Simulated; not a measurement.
# SrCl2: lattice vibrations and screening, part 2 of 2

This session takes SrCl2 and sets out to relax the cell, tighten the relaxation for response calculations and get the zone-centre modes.

DFT PBEsol, scalar-relativistic, plane waves, PAW.

### Step 5. Phonons at the zone centre

input.yaml reads:

```yaml
crystal:
  lattice:
    - [0.0, 3.4539740327, 3.4539740327]
    - [3.4539740327, 0.0, 3.4539740327]
    - [3.4539740327, 3.4539740327, 0.0]
  atoms:
    - { symbol: Sr, position: [0.0, 0.0, 0.0] }
    - { symbol: Cl, position: [0.25, 0.25, 0.25] }
    - { symbol: Cl, position: [0.75, 0.75, 0.75] }
basis:
  ecutwfc: 420
kpoints:
  mp_grid: { grid: [6, 6, 6] }
hamiltonian:
  xc: pbesol
scf:
  occupations: { method: fixed }
output:
  eigenvalues: true
phonons:
  method: dfpt
  dielectric: true
  rigid_motions: translations
  raman: true
  eigenvectors: true
```

Run with:

```sh
$ dft run input.yaml --threads 2 --pin off --max-ram 5120MiB --backend cpu --events-out ev --progress --plain --runs-dir out
```

Log:

```text
Warning: RAYON_NUM_THREADS=2 ignored (pool sized by the plan → 2); use --threads N
Engine: dft, x86_64-unknown-linux-gnu
Pseudopotentials: kind: paw
Pseudopotential: Sr, paw, valence charge 10, recommended cutoff 420 eV (normal), Sr.paw
Pseudopotential: Cl, paw, valence charge 7, recommended cutoff 420 eV (normal), Cl.paw
Functional definition: PBEsol
  exchange = pbesol_x
  correlation = pbesol_c
Crystal: 3 atoms, lattice volume = 82.411 Å³
Basis set: ecut = 420 eV, 1639 PW (Γ), exchange–correlation on 72×72×72 points (8 copies of the dense FFT grid, shifted against one another)
Bands: 16, of which v1, the nominal top of the filled ones, is band 12 counted from 1 (11 counted from 0)
Symmetry: 48 space group operations
k-points: 46 of 216 (irreducible under 4 space group operations, time reversal used)
Non-local potential: Sr, projectors of the file, l = 0: 3, l = 1: 2, l = 2: 2
Non-local potential: Cl, projectors of the file, l = 0: 2, l = 1: 2, l = 2: 2
PAW form: soft (Blöchl's): semilocal exchange-correlation on the pseudo side does not see the compensation charge
PAW frozen core: Sr, regenerated for the run's functional, and the local potential with it (the file was generated under x = pbe(κ = 0.804, μ = 0.2195149727645171), c = pbe(β = 0.06672455060314922))
PAW frozen core: Cl, regenerated for the run's functional, and the local potential with it (the file was generated under x = pbe(κ = 0.804, μ = 0.2195149727645171), c = pbe(β = 0.06672455060314922))
PAW one-centre angular grid: Sr, 110 points (default); XC on 64 Gauss nodes
PAW one-centre angular grid: Cl, 110 points (default); XC on 64 Gauss nodes
Initial density: superposition of atomic densities (neutral atoms: chi_scale 0, normalization atom), corrected by the library's trained network
Initial wavefunctions: pseudopotential atomic-orbital guess
Functional: x = pbesol(κ = 0.804, μ = 0.12345679012345678), c = pbesol(β = 0.046)
SCF iter   1: F=—  HF=-5621.371827 eV  |F-HF|=—  |Δ(HF+E_count)|=         —  Δρ=4.00e-3  dr2=1.94e-2  ethr=1.77e-3  ⟨swp⟩=6.4  Hψ=4481  notcnv=0  defer=66
preconditioner: auto → none  [insulator: Δε(μ)=5.191 eV  Ē_g=13.983 eV  n_scr=14 (ndim 8)  ℏωp=19.2 eV  f_vac=0.089  ε∞_Penn≈2.9]
SCF iter   2: F=—  HF=-5621.367412 eV  |F-HF|=—  |Δ(HF+E_count)|=   4.42e-3  Δρ=1.19e-3  dr2=6.66e-4  ethr=8.10e-5  ⟨swp⟩=3.0  Hψ=1627  notcnv=0  defer=89
SCF iter   3: F=—  HF=-5621.367461 eV  |F-HF|=—  |Δ(HF+E_count)|=   4.94e-5  Δρ=5.23e-4  dr2=1.19e-4  ethr=2.77e-6  ⟨swp⟩=3.1  Hψ=1337  notcnv=0  defer=90
SCF iter   4: F=—  HF=-5621.367535 eV  |F-HF|=—  |Δ(HF+E_count)|=   7.35e-5  Δρ=1.23e-4  dr2=7.50e-6  ethr=4.96e-7  ⟨swp⟩=2.1  Hψ=1044  notcnv=0  defer=82
SCF iter   5: F=—  HF=-5621.367549 eV  |F-HF|=—  |Δ(HF+E_count)|=   1.41e-5  Δρ=1.44e-5  dr2=1.09e-7  ethr=3.12e-8  ⟨swp⟩=2.6  Hψ=1270  notcnv=0  defer=42
SCF iter   6: F=—  HF=-5621.367545 eV  |F-HF|=—  |Δ(HF+E_count)|=   3.55e-6  Δρ=1.66e-6  dr2=1.39e-9  ethr=4.56e-10  ⟨swp⟩=2.1  Hψ=1163  notcnv=0  defer=4
SCF iter   7: F=-5621.367545 eV  HF=-5621.367545 eV  |F-HF|=1.45e-10  |Δ(HF+E_count)|=  7.79e-10  Δρ=3.89e-7  dr2=6.93e-11  ethr=1.00e-12  ⟨swp⟩=11.4  Hψ=5993  notcnv=0
SCF 1 converged in 7 iterations: F = -5621.367545 eV  dr2 = 6.93e-11
NSCF: frozen V_eff on 2 k-points
DFPT response loops at Γ: preconditioner auto → none (the input reference at scf.mixing.eps_inf says where Resta's filter doesn't serve); β = 0.50; Broyden in place of MSR1
── the response to a field inside a basis, on 6×6×6 k-points: an SCF that follows is theirs, and a resumed run solves both again ──
Bands: 13, of which v1, the nominal top of the filled ones, is band 12 counted from 1 (11 counted from 0)
k-points: 28 of 216 (irreducible under 12 space group operations)
Initial density: handed on by an earlier stage of this run
Initial wavefunctions: pseudopotential atomic-orbital guess (no wavefunctions were taken with the density)
Eigensolver: Dense (28 Hₖ)
SCF iter   1: F=—  HF=-5621.364645 eV  |F-HF|=—  |Δ(HF+E_count)|=         —  Δρ=8.71e-5  dr2=9.15e-7  ethr=1.00e-1
preconditioner: auto → none  [insulator: Δε(μ)=5.487 eV  Ē_g=13.155 eV  n_scr=14 (ndim 8)  ℏωp=19.2 eV  f_vac=0.082  ε∞_Penn≈3.1]
SCF iter   2: F=—  HF=-5621.364646 eV  |F-HF|=—  |Δ(HF+E_count)|=   1.05e-6  Δρ=4.31e-5  dr2=2.23e-7  ethr=3.81e-9
SCF iter   3: F=—  HF=-5621.364646 eV  |F-HF|=—  |Δ(HF+E_count)|=   3.98e-7  Δρ=3.57e-6  dr2=1.26e-8  ethr=9.28e-10
SCF iter   4: F=—  HF=-5621.364646 eV  |F-HF|=—  |Δ(HF+E_count)|=   3.61e-9  Δρ=6.22e-7  dr2=1.12e-10  ethr=5.26e-11
SCF iter   5: F=-5621.364646 eV  HF=-5621.364646 eV  |F-HF|=4.55e-12  |Δ(HF+E_count)|=  2.27e-10  Δρ=6.43e-8  dr2=1.71e-12  ethr=1.00e-12
SCF 1 converged in 5 iterations: F = -5621.364646 eV  dr2 = 1.71e-12
DFPT response loops at Γ: mixed as the last ones told, above
DFPT response loops at Γ: mixed as the last ones told, above
DFPT response loops at Γ: mixed as the last ones told, above
SCF converged after 7 iterations
Free energy (F): -5621.367545 eV
Harris-Foulkes:  -5621.367545 eV  (|F-HF|=1.45e-10)
Internal energy: -5621.367545 eV  (E = F + TS)
E sigma→0 (E₀):  -5621.367545 eV
Fermi energy:    3.312370 eV
--- Per-component energies (eV) ---
  E_band       = -141.908711
  E_kinetic    = 567.953707
  E_local      = -1163.813225  (includes V_loc(G=0)·N_el)
  E_nonlocal   = 261.156001
  E_hartree    = 317.453667
  E_xc         = -384.701635
  E_vxc        = -405.711862  (∫ρ·V_xc dr)
  E_paw        = -3928.212781  (= ΣΔE_a)
  E_vpaw       = -36.400963  (= ΣTr[D̂ρ^β])
  E_aug_tail   = 0.000188  (compensation charges beyond the density's cutoff)
  E_ewald      = -1291.494678
  E_core_change = 0.291212  (= ΣΔE_core)
  E_smearing   = -0.000000  (= −TS)
  E_closure    = 0.000000  (closes the sum)
  Σ components = -5621.367545   (vs F -5621.367545, Δ=0.00e0)
--- Band table (eV; the first three rows and the last of 46) ---
  k-point 0: bands = ["-29.3398", "-11.3722", "-11.3722", "-11.3722", "-10.0725", "-9.1443", "1.0463", "1.0463", "1.0463", "2.9602", "2.9602", "2.9602", "8.5651", "9.2716", "9.2716", "12.1662"]
  k-point 1: bands = ["-29.3388", "-11.4928", "-11.3765", "-11.3765", "-9.8853", "-9.2054", "1.1541", "1.1541", "1.2488", "2.6258", "2.7991", "2.7991", "9.1790", "9.5025", "9.5025", "11.2376"]
  k-point 2: bands = ["-29.3368", "-11.6681", "-11.3850", "-11.3850", "-9.6548", "-9.2375", "1.4241", "1.4241", "1.6324", "2.0702", "2.4481", "2.4481", "9.8550", "9.8550", "10.0627", "11.3130"]
  k-point 45: bands = ["-29.3348", "-11.6601", "-11.5764", "-11.4048", "-9.3847", "-9.2716", "0.8638", "1.0382", "1.9235", "2.0639", "2.8795", "2.9707", "9.4401", "10.2274", "10.6192", "10.7843"]
--- Phonons (Γ-DFPT): 2 representative perturbations + reference, on 46 of 216 k-points (Σ response iterations 6) ---
  k mesh reduced under 4 symmetry operations, with k and −k counted as one. Each operation leaves every solved perturbation unchanged. A smaller set is not considered because the run solves the response to a homogeneous field
  ASR residual: 1.581e-3 → 0.000e0 eV/Å²; symmetrization residual: 2.803e-6 eV/Å²
  ASR residual per site (eV/Å²): 1.58e-3 5.22e-5 5.22e-5
  Γ frequencies (cm⁻¹): 0.00 0.00 0.00 140.69 140.69 140.69 180.11 180.11 180.11
  ε∞ (high-frequency dielectric tensor):
        3.015420     0.000000     0.000000
        0.000000     3.015420     0.000000
       -0.000000     0.000000     3.015420
  ε⁰ (static dielectric tensor: ions relaxed, cell fixed):
        7.802215    -0.000000    -0.000000
       -0.000000     7.802215     0.000000
       -0.000000     0.000000     7.802215
  ε⁰ − ε∞ (ionic part):
        4.786795    -0.000000    -0.000000
       -0.000000     4.786795     0.000000
       -0.000000     0.000000     4.786795
  softest optical mode at Γ: 140.69 cm⁻¹; the repairs (sum rule, projections) moved no ω² at Γ by more than (2.26 cm⁻¹)²
  Born effective charges Z* (e; rows j = field, columns β = displacement):
    site 0:
         2.49368    0.00000   -0.00000
         0.00000    2.49368   -0.00000
         0.00000    0.00000    2.49368
    site 1:
        -1.24684   -0.00000    0.00000
         0.00000   -1.24684    0.00000
         0.00000   -0.00000   -1.24684
    site 2:
        -1.24684   -0.00000    0.00000
         0.00000   -1.24684    0.00000
         0.00000   -0.00000   -1.24684
  Z* charge neutrality: 4.073e-6 e pre-enforcement
  k-mesh period / interband length: 29.3 Å / 1.30 Å = 22.62 at k = (0.0000, 0.0000, 0.0000), direct gap 5.605 eV — 14 or more, which is no proof of convergence
  Raman tensors (in the event stream and the table raman_tensors.tsv): an entry may err by 1.0e-3 Å², one of the second-order susceptibility by 4.3e-20 pm/V (basis, points and sum rule); their sum over the sites missed zero by 2.220e-16 Å² ahead of its enforcement
  optical modes at Γ without the LO–TO term, one row a degenerate level:
      ω (cm⁻¹)  modes    IR ((D/Å)²/amu)  static Raman (Å⁴/amu)  depolarisation
        140.69      3            10.9824                 0.0000               —
        180.11      3             0.0000                10.2844           0.750
  optical modes at Γ + LO–TO along q̂ = [1.0000, 0.0000, 0.0000]:
      ω (cm⁻¹)  modes    IR ((D/Å)²/amu)  static Raman (Å⁴/amu)  depolarisation
        140.69      2             7.3216                 0.0000               —
        180.11      3             0.0000                10.2844           0.750
        226.30      1             3.6608                 0.0000               —
  optical modes at Γ + LO–TO along q̂ = [0.0000, 1.0000, 0.0000]:
      ω (cm⁻¹)  modes    IR ((D/Å)²/amu)  static Raman (Å⁴/amu)  depolarisation
        140.69      2             7.3216                 0.0000               —
        180.11      3             0.0000                10.2844           0.750
        226.30      1             3.6608                 0.0000               —
  optical modes at Γ + LO–TO along q̂ = [0.0000, 0.0000, 1.0000]:
      ω (cm⁻¹)  modes    IR ((D/Å)²/amu)  static Raman (Å⁴/amu)  depolarisation
        140.69      2             7.3216                 0.0000               —
        180.11      3             0.0000                10.2844           0.750
        226.30      1             3.6608                 0.0000               —
```

Wall time 1.9 min (2 threads of Intel Xeon Platinum 8259CL at 2.50GHz (Skylake/Cascade Lake), shared host); peak memory 0.78 GiB.

The optical modes at Γ, the three translations left out and without the macroscopic field of LO modes (i: imaginary):

```csv
cm⁻¹,THz,modes,IR intensity ((D/Å)²/amu),Raman activity (Å⁴/amu)
141,4.22,3,10.98,0.0
180,5.40,3,0.00,10.3
```

Displacements in the lowest optical mode (141 cm⁻¹), eigenvector over the root of the mass, scaled so that the longest move is 1. It is one member of a degenerate level, so its direction within the level is arbitrary.

```csv
atom,x,y,z
Sr1,0.00,0.00,-0.81
Cl2,0.00,0.00,1.00
Cl3,0.00,0.00,1.00
```

Displacements in the highest mode (180 cm⁻¹), eigenvector over the root of the mass, scaled so that the longest move is 1. It is one member of a degenerate level, so its direction within the level is arbitrary.

```csv
atom,x,y,z
Sr1,0.00,0.00,0.00
Cl2,-0.60,0.14,0.78
Cl3,0.60,-0.14,-0.78
```

Diagonal Born charges in e, distinct sites:

```csv
atom,Z*xx,Z*yy,Z*zz,mean
Sr1,2.49,2.49,2.49,2.49
Cl2,-1.25,-1.25,-1.25,-1.25
```

Each polar mode adds Δε = (4.92064×10⁷/V)·S/ν² along x (S its oscillator strength in e²/amu, ν in cm⁻¹, V = 82.41 Å³):

```csv
ν (cm⁻¹),S_xx,Δε
140.7,0.1587,4.79
```

The sum is 4.79; with ε∞,xx = 3.02 that makes 7.80, and the run's static tensor has 7.80.

For a wave vector along x the longitudinal modes lie at 226 cm⁻¹. The Lyddane–Sachs–Teller product Π(ν_LO/ν_TO)² = 2.59 matches ε0/ε∞ = 2.59.

### Step 6. Results

This closing draws on all 2 parts. Changes of volume or cell count from the first structure of part 1.

| quantity | value |
| --- | --- |
| relaxed cell (conventional) | a = 6.908 Å, b = 6.908 Å, c = 6.908 Å, α = 90.00°, β = 90.00°, γ = 90.00° |
| space group (0.01 Å) | Fm-3m (No. 225) |
| volume | 27.47 Å³/atom |
| formation energy (elements from runs with the same settings, not shown) | -2.58 eV/atom |
| optical modes at Γ (without the LO field) | 141 to 180 cm⁻¹ |
| ε∞, principal values | 3.02 |
| ε0 with the ions free | 7.8 |
| mean Born charges | Sr +2.49, Cl -1.25 e |
| LO modes for q along x | 226 cm⁻¹ |

In words: The cell shrank by 2.9 % in volume on relaxing. The start is a reported cell, which holds thermal expansion that this zero-temperature run lacks. No zone-centre mode is imaginary. That tests stability at Γ alone. Of the static screening, 61 % comes from the ions' motion. Measured lines, each beside the nearest calculated frequency (matched by position alone): 147 measured, 141 calculated; 243 measured, 226 calculated; 182 measured, 180 calculated cm⁻¹; the first is 147 cm⁻¹ (a printed reference work, data compilation).
